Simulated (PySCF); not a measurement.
**Two attempts at LiH (SMILES [LiH])**

Aim: a single-point energy of LiH at BLYP-D3M(BJ)/6-31G* (spherical functions, SMD chloroform, max memory mb 1860).

The results are computed with PySCF 2.14.0.

**Experimental background.**

Lithium hydride, LiH, free molecule: measured properties

For the X ¹Σ⁺ ground state, reference works give an equilibrium bond length of 1.596 Å [7], with 1.59535 Å [9] and 1.60 Å [10] as further compiled values. The harmonic wavenumber ω_e is 1405.6 cm⁻¹ [7] or 1405.7 cm⁻¹ [6], and the rotational constant B_e is 7.514 cm⁻¹ [7]. Taken with the bond length, this B_e fits ⁷LiH. A rotational constant given simply as B, 7.51 cm⁻¹ [8], matches B_e and not the slightly smaller constant of the vibrational ground level.

The compiled dipole moments are 5.884 D [11], 5.88 D [10] and −5.882 D [12]. The last follows a convention in which a positive sign would put the negative charge on lithium [12], so its minus sign means Li⁺H⁻.

Three lines of the A ¹Σ⁺ – X ¹Σ⁺ system of ⁷LiH were measured by laser-induced fluorescence in a cold supersonic beam, with lithium supplied by laser ablation [5]. From v″ = 0 to v′ = 3, R(0) lies at 805798.1 GHz and R(1) at 805702.4 GHz; from v″ = 1 to v′ = 6, R(0) lies at 797837.6 GHz [5]. The wavemeter's absolute accuracy was ±0.6 GHz, and the frequencies agree with earlier tabulated ones or, for untabulated lines, with values from Dunham coefficients [5]. Each is a transition between single rovibrational levels, to be compared with a calculated level difference and not with a vertical excitation energy.

The compiled energy for dissociation into gaseous atoms is 56 kcal/mol at 0 K [3], and the bond enthalpy at 298 K is 56.91 ± 0.01 kcal/mol [1]. The zero-point energy, about 2 kcal/mol, has to be added to the 0 K value before it is compared with a calculated well depth. The standard enthalpy of formation of the gas is 139.2 kJ/mol [15], which is consistent with the 298 K bond enthalpy.

The compiled electron affinity is 0.342 ± 0.012 eV [4]. Two further compiled values belong to the deuterated molecule, LiD: a first ionization energy of 7.7 ± 0.1 eV [13], and a quadrupole coupling eqQ at the deuteron of 0.033 ± 0.001 MHz, from molecular beam resonance [14]. The isotope shift of the ionization energy is well below the quoted uncertainty.

One compiled dissociation energy, 2.43 eV, is labelled as a room-temperature value [2]. The label is doubtful, since the figure matches the 0 K energy and falls below the 298 K enthalpy.

Sources

[1] a printed reference work, on ionic radii and diatomic bond strengths tables
[2] a printed reference work, on covalent bonding in s-state diatomic molecules
[3] a printed reference work, on heats of formation and dissociation energies
[4] a printed reference work, on electron affinities of molecules and radicals
[5] "A supersonic beam of cold lithium hydride molecules" (2006, arXiv:physics/0612163)
[6] a printed reference work, on ab initio calculations of small molecule properties
[7] a printed reference work, on spectroscopic constants of diatomic molecules
[8] a printed reference work, on rotational energy levels and spectroscopy of linear molecules
[9] a printed reference work, on spectroscopic constants of diatomic molecules
[10] a printed reference work, on bond lengths and dipole moments of small molecules
[11] a printed reference work, on electric dipole moments of small molecules
[12] a printed reference work, on semiempirical orbital calculations compared with observed diatomic molecules
[13] a printed reference work, on gas-phase ionization energies and ion formation enthalpies
[14] a printed reference work, on hyperfine interactions from molecular beam resonance spectroscopy
[15] a printed reference work, on thermodynamic formation data for lead, lithium, magnesium compounds

This is context; the session makes no direct comparison.

## Step 1: The system as given

LiH has 2 atoms, charge 0, and is taken as a singlet. SMILES: `[LiH]`. The bond length is the measured one.

Bond lengths: Li1–H2 1.596 Å.

## Step 2: Try one

mol.xyz

```xyz
2

Li     0.000000     0.000000     0.000000
H      0.000000     0.000000     1.595700
```

job.py

```python
import pyscf.grad
from pyscf import gto, dft, solvent
from pyscf.pbc.tools.pyscf_ase import PySCF, ase_atoms_to_pyscf
from ase.io import read

atoms = read('mol.xyz')

mol = gto.M(
    atom=ase_atoms_to_pyscf(atoms),
    verbose=4,
    charge=2,
    basis='6-31g*',
    max_memory=1860,
)

mf = dft.RKS(mol, xc='blyp')
mf = mf.SMD()
mf.with_solvent.solvent = 'chloroform'
mf.disp = 'd3bjm'
mf.max_cycle = 51
atoms.calc = PySCF(method=mf)

e_ev = atoms.get_potential_energy()
print('energy %.6f eV' % e_ev)
```

Started as:

```bash
OMP_NUM_THREADS=1 python job.py
```

Log:

```text
PySCF version 2.14.0

[INPUT] num. atoms = 2
[INPUT] num. electrons = 2
[INPUT] charge = 2
[INPUT] spin (= nelec alpha-beta = 2S) = 0
[INPUT] symmetry False subgroup None
[INPUT] Mole.unit = angstrom
[INPUT] Symbol           X                Y                Z      unit          X                Y                Z       unit  Magmom
[INPUT]  1 Li     0.000000000000   0.000000000000   0.000000000000 AA    0.000000000000   0.000000000000   0.000000000000 Bohr   0.0
[INPUT]  2 H      0.000000000000   0.000000000000   1.595700000000 AA    0.000000000000   0.000000000000   3.015435976968 Bohr   0.0

[... 58 lines left out ...]
Solvent Energy = -0.00275682229237219
[... 6 lines left out ...]
Solvent Energy = -0.466233285169546
[... 4 lines left out ...]
Solvent Energy = -0.466067847177903
[... 4 lines left out ...]
Solvent Energy = -0.466069342954855
[... 4 lines left out ...]
Solvent Energy = -0.466069369691151
[... 4 lines left out ...]
Solvent Energy = -0.466069369533592
[... 1 line left out ...]
converged SCF energy = -7.41205857389687
energy -201.692387 eV
```

Wall time 1 s (1 thread of Intel Xeon 6975P-C (Granite Rapids), shared host); peak memory 0.21 GiB.

## Step 3: What went wrong

It ran to the end. The result can't be trusted all the same.

Cause: the charge typed isn't that of the species meant. To mend it: charge 0 in place of 2.

## Step 4: The mended input

mol.xyz is that of step 2.

job.py

```python
import pyscf.grad
from pyscf import gto, dft, solvent
from pyscf.pbc.tools.pyscf_ase import PySCF, ase_atoms_to_pyscf
from ase.io import read

atoms = read('mol.xyz')

mol = gto.M(
    atom=ase_atoms_to_pyscf(atoms),
    spin=0,
    max_memory=1860,
    verbose=4,
    basis='6-31g*',
)

myscf = dft.RKS(mol, xc='blyp')
myscf = myscf.SMD()
myscf.with_solvent.solvent = 'chloroform'
myscf.disp = 'd3bjm'
atoms.calc = PySCF(method=myscf)

e_ev = atoms.get_potential_energy()
print('energy %.6f eV' % e_ev)
```

Started as:

```bash
OMP_NUM_THREADS=1 python job.py
```

Log:

```text
PySCF version 2.14.0

[INPUT] num. atoms = 2
[INPUT] num. electrons = 4
[INPUT] charge = 0
[INPUT] spin (= nelec alpha-beta = 2S) = 0
[INPUT] symmetry False subgroup None
[INPUT] Mole.unit = angstrom
[INPUT] Symbol           X                Y                Z      unit          X                Y                Z       unit  Magmom
[INPUT]  1 Li     0.000000000000   0.000000000000   0.000000000000 AA    0.000000000000   0.000000000000   0.000000000000 Bohr   0.0
[INPUT]  2 H      0.000000000000   0.000000000000   1.595700000000 AA    0.000000000000   0.000000000000   3.015435976968 Bohr   0.0

[... 58 lines left out ...]
Solvent Energy = -0.00275682229237219
[... 6 lines left out ...]
Solvent Energy = -0.0401707702109035
[... 4 lines left out ...]
Solvent Energy = -0.0243120216953507
[... 4 lines left out ...]
Solvent Energy = -0.0319699972518159
[... 4 lines left out ...]
Solvent Energy = -0.0316339532356424
[... 4 lines left out ...]
Solvent Energy = -0.0316353074219499
[... 4 lines left out ...]
Solvent Energy = -0.0316355664279196
[... 4 lines left out ...]
Solvent Energy = -0.0316355590988716
[... 1 line left out ...]
converged SCF energy = -8.09227022981013
energy -220.201889 eV
```

It took 1.1 s on 1 thread of Intel Xeon 6975P-C (Granite Rapids), shared host; peak memory 0.21 GiB.

## Step 5: Outcome

Level: BLYP-D3M(BJ)/6-31G* (spherical functions, SMD chloroform, max memory mb 1860).

| quantity | value |
| --- | --- |
| total energy | -8.09227 Eh |
| dipole moment | 6.49 D |
| HOMO energy | -4.89 eV |
| LUMO energy | -0.21 eV |
| HOMO–LUMO gap | 4.68 eV |
| dispersion energy | -1.97 kJ/mol |
| solvent term in the energy | -83.1 kJ/mol |
